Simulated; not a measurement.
# HfC: elastic constants, part 2 of 2

Aim: for HfC, tighten the relaxation for response calculations and compute the elastic constants.

DFT PBEsol, scalar-relativistic, plane waves, PAW. The steps go on from the part before.

### Step 3. Strained cells: the elastic tensor

Input file input.yaml:

```yaml
crystal:
  lattice:
    - [0.0, 2.3035924233, 2.3035924233]
    - [2.3035924233, 0.0, 2.3035924233]
    - [2.3035924233, 2.3035924233, 0.0]
  atoms:
    - { symbol: Hf, position: [0.5, 0.5, 0.5] }
    - { symbol: C, position: [0.0, 0.0, 0.0] }
basis:
  ecutwfc: 420
kpoints:
  mp_grid: { grid: [16, 16, 16] }
hamiltonian:
  xc: pbesol
scf:
  occupations: { method: fermi_dirac, width: 0.15 }
output:
  forces: true
  stress: true
  eigenvalues: true
elastic:
  mode: relaxed_ion
  amplitude: 0.005
```

Started as:

```console
$ dft run input.yaml --threads 1 --pin off --max-ram 2560MiB --backend cpu --events-out ev --progress --plain --runs-dir out
```

The log of the run:

```text
Warning: RAYON_NUM_THREADS=1 ignored (pool sized by the plan → 1); use --threads N
band count auto-derived: 20 (N_el = 30.0; filled up to band 15; 19 by the electrons, moments and atoms)
Engine: dft, aarch64-unknown-linux-gnu
Pseudopotentials: kind: paw
Pseudopotential: Hf, paw, valence charge 26, recommended cutoff 420 eV (normal), Hf.paw
Pseudopotential: C, paw, valence charge 4, recommended cutoff 420 eV (normal), C.paw
Functional definition: PBEsol
  exchange = pbesol_x
  correlation = pbesol_c
Crystal: 2 atoms, lattice volume = 24.448 Å³
Basis set: ecut = 420 eV, 531 PW (Γ), exchange–correlation on 48×48×48 points (8 copies of the dense FFT grid, shifted against one another)
Bands: 20, of which v1, the nominal top of the filled ones, is band 15 counted from 1 (14 counted from 0)
Symmetry: 48 space group operations
Space group: Fm-3m (ITA 225), of the structure as read, at distance tolerance 2.9e-5 Å
k-points: 145 of 4096
Non-local potential: Hf, projectors of the file, l = 0: 3, l = 1: 2, l = 2: 2, l = 3: 3
Non-local potential: C, projectors of the file, l = 0: 2, l = 1: 2, l = 2: 1
PAW form: soft (Blöchl's): semilocal exchange-correlation on the pseudo side does not see the compensation charge
PAW frozen core: Hf, regenerated for the run's functional, and the local potential with it (the file was generated under x = pbe(κ = 0.804, μ = 0.2195149727645171), c = pbe(β = 0.06672455060314922))
PAW frozen core: C, regenerated for the run's functional, and the local potential with it (the file was generated under x = pbe(κ = 0.804, μ = 0.2195149727645171), c = pbe(β = 0.06672455060314922))
PAW one-centre angular grid: Hf, 590 points (default); XC on 64 Gauss nodes
PAW one-centre angular grid: C, 110 points (default); XC on 64 Gauss nodes
Initial density: superposition of atomic densities (neutral atoms: chi_scale 0, normalization atom), corrected by the library's trained network
Initial wavefunctions: pseudopotential atomic-orbital guess
Functional: x = pbesol(κ = 0.804, μ = 0.12345679012345678), c = pbesol(β = 0.046)
SCF iter   1: F=—  HF=-15846.724247 eV  |F-HF|=—  |Δ(HF+E_count)|=         —  Δρ=9.62e-3  dr2=2.84e-2  ethr=1.77e-3  ⟨swp⟩=4.8  Hψ=11960  notcnv=0
preconditioner: auto → Kerker (q_TF=auto, 2.823 Å⁻¹)  [metal: Δε(μ)=0.042 eV  Ē_g=18.987 eV  σ=0.150 eV  W_gap=0.07  n_scr=14 (ndim 8)  ℏωp=39.7 eV  f_vac=0.000  D(μ)=0.31/eV (n_scr^D=0)]
SCF iter   2: F=—  HF=-15846.717581 eV  |F-HF|=—  |Δ(HF+E_count)|=   6.67e-3  Δρ=3.05e-3  dr2=2.70e-3  ethr=9.47e-5  ⟨swp⟩=1.0  Hψ=4080  notcnv=0
SCF iter   3: F=—  HF=-15846.716995 eV  |F-HF|=—  |Δ(HF+E_count)|=   5.86e-4  Δρ=6.56e-4  dr2=4.37e-5  ethr=9.00e-6  ⟨swp⟩=2.0  Hψ=4490  notcnv=0
SCF iter   4: F=—  HF=-15846.716971 eV  |F-HF|=—  |Δ(HF+E_count)|=   2.43e-5  Δρ=4.73e-4  dr2=2.77e-5  ethr=1.46e-7  ⟨swp⟩=2.2  Hψ=5228  notcnv=0
SCF iter   5: F=—  HF=-15846.716974 eV  |F-HF|=—  |Δ(HF+E_count)|=   3.28e-6  Δρ=1.22e-4  dr2=2.89e-6  ethr=9.22e-8  ⟨swp⟩=1.0  Hψ=2898  notcnv=0
SCF iter   6: F=—  HF=-15846.716974 eV  |F-HF|=—  |Δ(HF+E_count)|=   9.12e-9  Δρ=2.43e-5  dr2=8.51e-8  ethr=9.64e-9  ⟨swp⟩=2.0  Hψ=5083  notcnv=0
SCF iter   7: F=—  HF=-15846.716974 eV  |F-HF|=—  |Δ(HF+E_count)|=   9.30e-9  Δρ=7.90e-6  dr2=1.17e-8  ethr=2.84e-10  ⟨swp⟩=1.3  Hψ=3168  notcnv=0
SCF iter   8: F=—  HF=-15846.716974 eV  |F-HF|=—  |Δ(HF+E_count)|=   8.35e-9  Δρ=1.67e-6  dr2=3.94e-10  ethr=3.90e-11  ⟨swp⟩=2.6  Hψ=5239  notcnv=0
SCF iter   9: F=—  HF=-15846.716974 eV  |F-HF|=—  |Δ(HF+E_count)|=  3.42e-10  Δρ=3.98e-7  dr2=3.48e-11  ethr=1.31e-12  ⟨swp⟩=2.3  Hψ=5115  notcnv=0
SCF iter  10: F=—  HF=-15846.716974 eV  |F-HF|=—  |Δ(HF+E_count)|=  1.64e-11  Δρ=6.41e-8  dr2=6.95e-13  ethr=1.16e-13 (applied; sched 1.00e-12)  ⟨swp⟩=2.0  Hψ=4492  notcnv=0  defer=7
[... 1 line left out ...]
SCF 1 converged in 11 iterations: F = -15846.716974 eV  dr2 = 2.16e-14
Crystal: 2 atoms, lattice volume = 24.204 Å³
Basis set: ecut = 420 eV, 499 PW (Γ), exchange–correlation on 48×48×48 points (8 copies of the dense FFT grid, shifted against one another)
Symmetry: 16 space group operations
k-points: 349 of 4096
Initial density: handed on by an earlier stage of this run
Initial wavefunctions: those handed on with the density
[... 2 lines left out ...]
preconditioner: auto → Kerker (q_TF=auto, 2.828 Å⁻¹)  [metal: Δε(μ)=0.003 eV  Ē_g=19.016 eV  σ=0.150 eV  W_gap=0.00  n_scr=14 (ndim 8)  ℏωp=39.9 eV  f_vac=0.000  D(μ)=0.30/eV (n_scr^D=0)]
[... 9 lines left out ...]
SCF 2 converged in 10 iterations: F = -15846.712729 eV  dr2 = 5.25e-14
Crystal: 2 atoms, lattice volume = 24.693 Å³
[... 2 lines left out ...]
preconditioner: auto → Kerker (q_TF=auto, 2.818 Å⁻¹)  [metal: Δε(μ)=0.015 eV  Ē_g=18.945 eV  σ=0.150 eV  W_gap=0.02  n_scr=14 (ndim 8)  ℏωp=39.5 eV  f_vac=0.000  D(μ)=0.30/eV (n_scr^D=0)]
[... 8 lines left out ...]
SCF 3 converged in 9 iterations: F = -15846.713012 eV  dr2 = 1.74e-15
Crystal: 2 atoms, lattice volume = 24.570 Å³
[... 1 line left out ...]
preconditioner: auto → Kerker (q_TF=auto, 2.821 Å⁻¹)  [metal: Δε(μ)=0.001 eV  Ē_g=18.965 eV  σ=0.150 eV  W_gap=0.00  n_scr=14 (ndim 8)  ℏωp=39.6 eV  f_vac=0.000  D(μ)=0.30/eV (n_scr^D=0)]
[... 4 lines left out ...]
SCF 4 converged in 5 iterations: F = -15846.715973 eV  dr2 = 7.55e-14
Crystal: 2 atoms, lattice volume = 24.326 Å³
Basis set: ecut = 420 eV, 515 PW (Γ), exchange–correlation on 48×48×48 points (8 copies of the dense FFT grid, shifted against one another)
[... 1 line left out ...]
preconditioner: auto → Kerker (q_TF=auto, 2.825 Å⁻¹)  [metal: Δε(μ)=0.007 eV  Ē_g=19.007 eV  σ=0.150 eV  W_gap=0.01  n_scr=14 (ndim 8)  ℏωp=39.8 eV  f_vac=0.000  D(μ)=0.30/eV (n_scr^D=0)]
[... 4 lines left out ...]
SCF 5 converged in 5 iterations: F = -15846.715937 eV  dr2 = 2.16e-14
Basis set: ecut = 420 eV, 511 PW (Γ), exchange–correlation on 48×48×48 points (8 copies of the dense FFT grid, shifted against one another)
Symmetry: 8 space group operations
k-points: 621 of 4096
[... 2 lines left out ...]
preconditioner: auto → Kerker (q_TF=auto, 2.823 Å⁻¹)  [metal: Δε(μ)=0.004 eV  Ē_g=18.986 eV  σ=0.150 eV  W_gap=0.01  n_scr=14 (ndim 8)  ℏωp=39.7 eV  f_vac=0.000  D(μ)=0.30/eV (n_scr^D=0)]
[... 8 lines left out ...]
SCF 6 converged in 9 iterations: F = -15846.715656 eV  dr2 = 3.39e-15
[... 7 lines left out ...]
SCF iter   7: F=—  HF=-15846.715656 eV  |F-HF|=—  |Δ(HF+E_count)|=  3.64e-12  Δρ=2.23e-8  dr2=1.04e-13  ethr=5.71e-15 (applied; sched 1.00e-12)  ⟨swp⟩=2.0  Hψ=19449  notcnv=0  defer=33
SCF iter   8: F=-15846.715656 eV  HF=-15846.715656 eV  |F-HF|=0.00e0  |Δ(HF+E_count)|=    0.00e0  Δρ=3.25e-9  dr2=2.09e-15  ethr=1.00e-12  ⟨swp⟩=4.7  Hψ=45742  notcnv=0
SCF 7 converged in 8 iterations: F = -15846.715656 eV  dr2 = 2.09e-15
SCF iter   1: F=—  HF=-15846.716646 eV  |F-HF|=—  |Δ(HF+E_count)|=         —  Δρ=9.83e-7  dr2=1.62e-11  ethr=1.00e-12  ⟨swp⟩=9.8  Hψ=90870  notcnv=0  defer=12
preconditioner: auto → Kerker (q_TF=auto, 2.823 Å⁻¹)  [metal: Δε(μ)=0.005 eV  Ē_g=18.986 eV  σ=0.150 eV  W_gap=0.01  n_scr=14 (ndim 8)  ℏωp=39.7 eV  f_vac=0.000  D(μ)=0.30/eV (n_scr^D=0)]
SCF iter   2: F=—  HF=-15846.716646 eV  |F-HF|=—  |Δ(HF+E_count)|=  7.64e-11  Δρ=5.17e-7  dr2=5.54e-12  ethr=5.38e-14 (applied; sched 1.00e-12)  ⟨swp⟩=2.3  Hψ=25107  notcnv=0  defer=32
SCF iter   3: F=—  HF=-15846.716646 eV  |F-HF|=—  |Δ(HF+E_count)|=  2.00e-11  Δρ=2.08e-7  dr2=1.24e-12  ethr=1.85e-14 (applied; sched 1.00e-12)  ⟨swp⟩=2.3  Hψ=20261  notcnv=0  defer=32
SCF iter   4: F=-15846.716646 eV  HF=-15846.716646 eV  |F-HF|=0.00e0  |Δ(HF+E_count)|=    0.00e0  Δρ=2.39e-8  dr2=9.71e-14  ethr=1.00e-12  ⟨swp⟩=4.2  Hψ=56818  notcnv=0
SCF 8 converged in 4 iterations: F = -15846.716646 eV  dr2 = 9.71e-14
SCF iter   1: F=—  HF=-15846.716646 eV  |F-HF|=—  |Δ(HF+E_count)|=         —  Δρ=9.83e-7  dr2=1.61e-11  ethr=1.00e-12  ⟨swp⟩=9.9  Hψ=94750  notcnv=0  defer=9
SCF iter   2: F=—  HF=-15846.716646 eV  |F-HF|=—  |Δ(HF+E_count)|=  7.09e-11  Δρ=5.17e-7  dr2=5.53e-12  ethr=5.37e-14 (applied; sched 1.00e-12)  ⟨swp⟩=2.3  Hψ=25454  notcnv=0  defer=32
SCF iter   3: F=—  HF=-15846.716646 eV  |F-HF|=—  |Δ(HF+E_count)|=  2.00e-11  Δρ=1.97e-7  dr2=1.14e-12  ethr=1.84e-14 (applied; sched 1.00e-12)  ⟨swp⟩=2.3  Hψ=20607  notcnv=0  defer=33
SCF iter   4: F=-15846.716646 eV  HF=-15846.716646 eV  |F-HF|=7.28e-12  |Δ(HF+E_count)|=  3.64e-12  Δρ=2.48e-8  dr2=9.93e-14  ethr=1.00e-12  ⟨swp⟩=4.3  Hψ=57158  notcnv=0
SCF 9 converged in 4 iterations: F = -15846.716646 eV  dr2 = 9.93e-14
SCF converged after 11 iterations
Free energy (F): -15846.716974 eV
Harris-Foulkes:  -15846.716974 eV  (|F-HF|=1.82e-12)
Internal energy: -15846.694170 eV  (E = F + TS)
E sigma→0 (E₀):  -15846.705572 eV
Entropy (-TS):   -0.022803 eV (-11.402 meV/atom)
Fermi energy:    20.593413 eV
--- Per-component energies (eV) ---
  E_band       = 128.676219
  E_kinetic    = 513.099187
  E_local      = -4917.913361  (includes V_loc(G=0)·N_el)
  E_nonlocal   = -1211.012653
  E_hartree    = 2329.818784
  E_xc         = -346.802565
  E_vxc        = -327.217899  (∫ρ·V_xc dr)
  E_paw        = -6902.801469  (= ΣΔE_a)
  E_vpaw       = 1412.083361  (= ΣTr[D̂ρ^β])
  E_aug_tail   = 0.000005  (compensation charges beyond the density's cutoff)
  E_ewald      = -5312.354291
  E_core_change = 1.272192  (= ΣΔE_core)
  E_smearing   = -0.022803  (= −TS)
  E_closure    = 0.000000  (closes the sum)
  Σ components = -15846.716974   (vs F -15846.716974, Δ=0.00e0)
--- Forces (eV/Å), atoms counted from 1 ---
  atom   1  Hf     0.00000000    -0.00000000    -0.00000000
  atom   2  C     -0.00000000    -0.00000000     0.00000000
  max |Σ_I F_I| component: 5.27e-29 eV/Å
--- Stress (GPa, compression-positive) ---
       -0.000102      -0.000000      -0.000000
       -0.000000      -0.000102      -0.000000
        0.000000      -0.000000      -0.000102
  P = ⅓ Tr σ = -0.0001 GPa (-0.001 kbar)
--- Band table (eV; the first three rows and the last of 145) ---
  k-point 0: bands = ["-40.3692", "-8.8219", "-8.8219", "-8.8219", "8.1383", "9.6629", "9.6682", "9.6682", "9.6682", "9.7605", "9.7605", "9.7605", "21.6763", "21.6763", "21.6763", "21.9054", "21.9054", "21.9054", "23.9998", "23.9998"]
  k-point 1: bands = ["-40.3675", "-8.8530", "-8.8248", "-8.8248", "8.2396", "9.6645", "9.6699", "9.6708", "9.6708", "9.7581", "9.7581", "9.7606", "20.8565", "21.1118", "21.1118", "22.1527", "22.1527", "22.4802", "24.5273", "24.5273"]
  k-point 2: bands = ["-40.3624", "-8.9404", "-8.8331", "-8.8331", "8.5316", "9.6687", "9.6782", "9.6782", "9.6785", "9.7514", "9.7514", "9.7609", "19.7788", "20.2739", "20.2739", "22.4968", "22.4968", "22.9237", "25.6374", "25.6374"]
  k-point 144: bands = ["-40.3069", "-9.2871", "-9.2871", "-9.0961", "9.6364", "9.6959", "9.7030", "9.7030", "9.7281", "9.7313", "9.7313", "10.9731", "17.5245", "17.8209", "17.8209", "24.3103", "24.3103", "27.5067", "27.8506", "29.1479"]
--- Elastic constants: 2 strain directions × 4 members + reference (group order 48) ---
  dense FFT box of the reference and of every strained cell: 24×24×24
  strains applied: 11, 23; error gains: componentwise 1.00 (the most a stress slope's error grows in a printed constant), spectral 1.73 (1 for all six strains in a standard setting)
  C = ∂σ_k/∂η_j (tension-positive GPa; Voigt order 11 22 33 23 13 12):
       538.702    103.096    103.096      0.000      0.000     -0.000
       103.096    538.702    103.096      0.000     -0.000     -0.000
       103.096    103.096    538.702      0.000     -0.000     -0.000
         0.000     -0.000     -0.000    174.290     -0.000     -0.000
        -0.000      0.000      0.000      0.000    174.290      0.000
        -0.000      0.000     -0.000      0.000     -0.000    174.290
  reference stress σ⁰ (GPa):      0.000      0.000      0.000      0.000     -0.000      0.000
  C* (energy form; C + prestress term) asymmetry max|C*_kj − C*_jk| = 1.421e-14 GPa — a small one proves nothing (zero by symmetry where the batch's group is 432, −43m or m−3m); a large one is finite-difference/SCF noise where every solve meets its electron count
  moduli (Voigt/Reuss/Hill, GPa): K = 248.30/248.30/248.30   G = 191.70/189.43/190.56   E = 455.23   ν = 0.194
  mechanically stable: yes (min eigenvalue of sym C = 174.29 GPa)
  strain η (Voigt 11):  stress-route row diagonal C_11 = 538.70 GPa, energy-path curvature d²(F+E_count+ΔE)/dδ²/Ω₀ = 538.64 GPa
    cells at ±δ against ±2δ: C11 538.86 and 539.33 GPa, apart by 0.09 % of the column's largest entry
         δ    σ_11 (GPa)             F (eV)   n_scf  n_hpsi   n_pw
    -1.000e-2      -5.6802      -15846.7127292      10  161241    499   relax 0 steps, max|allowed force component| 6.51e-30 eV/Å
    -5.000e-3      -2.7655      -15846.7159375       5  121440    515   relax 0 steps, max|allowed force component| 6.11e-29 eV/Å
     5.000e-3       2.6230      -15846.7159727       5  128641    531   relax 0 steps, max|allowed force component| 2.56e-29 eV/Å
     1.000e-2       5.1064      -15846.7130118       9  182889    531   relax 0 steps, max|allowed force component| 3.79e-29 eV/Å
  strain η (Voigt 23):  stress-route row diagonal C_44 = 174.29 GPa, energy-path curvature d²(F+E_count+ΔE)/dδ²/Ω₀ = 174.28 GPa
    cells at ±δ against ±2δ: C44 174.29 and 174.29 GPa, apart by 0.00 % of the column's largest entry
         δ    σ_23 (GPa)             F (eV)   n_scf  n_hpsi   n_pw
    -1.000e-2      -1.7429      -15846.7156557       9  267343    511   relax 0 steps, max|allowed force component| 1.14e-28 eV/Å
    -5.000e-3      -0.8715      -15846.7166456       4  210137    531   relax 0 steps, max|allowed force component| 1.67e-28 eV/Å
     5.000e-3       0.8715      -15846.7166456       4  205226    531   relax 0 steps, max|allowed force component| 8.20e-29 eV/Å
     1.000e-2       1.7429      -15846.7156557       8  239564    511   relax 0 steps, max|allowed force component| 2.40e-28 eV/Å
```

Run time: 2.2 min. Hardware: 1 thread of an Arm CPU, shared host; peak memory 0.56 GiB.

What follows for a polycrystal (Hill averages; density 12.939 g/cm³):

| quantity | value |
| --- | --- |
| bulk modulus B | 248.3 GPa |
| shear modulus G | 190.6 GPa |
| B/G | 1.30 |
| universal anisotropy index | 0.06 |
| sound speeds v_l, v_t | 6231, 3838 m/s |
| Debye temperature Θ | 547 K |

Young's modulus by Cartesian direction:

```csv
direction,E (GPa)
"(1, 0, 0)",506
"(0, 1, 0)",506
"(0, 0, 1)",506
"(1, 1, 0)",442
"(1, 0, 1)",442
"(0, 1, 1)",442
"(1, 1, 1)",424
```

### Step 4. Summary of results

The summary covers parts 1 to 2.

```
                    quantity              value
 C11, C12, C44 (relaxed-ion)  539, 103, 174 GPa
B, G, E (Hill) (relaxed-ion)  248, 191, 455 GPa
 Poisson ratio (relaxed-ion)               0.19
           Debye temperature              547 K
```

In words: The tensor is positive definite (least eigenvalue 174 GPa), so the crystal resists every homogeneous strain. B/G = 1.30 lies under 1.75, which by Pugh's rule of thumb suggests brittle behaviour; Young's modulus ranges from about 424 to 506 GPa with direction. The runs treat Hf without spin-orbit coupling. For a metal these values are sensitive to the k mesh. A measured lattice constant a of HfC is 4.641 Å (a printed reference work, monograph); the calculated 4.607 Å misses it by -0.7 %. That is the cell relaxed with PBEsol. The calculation is for a static lattice.
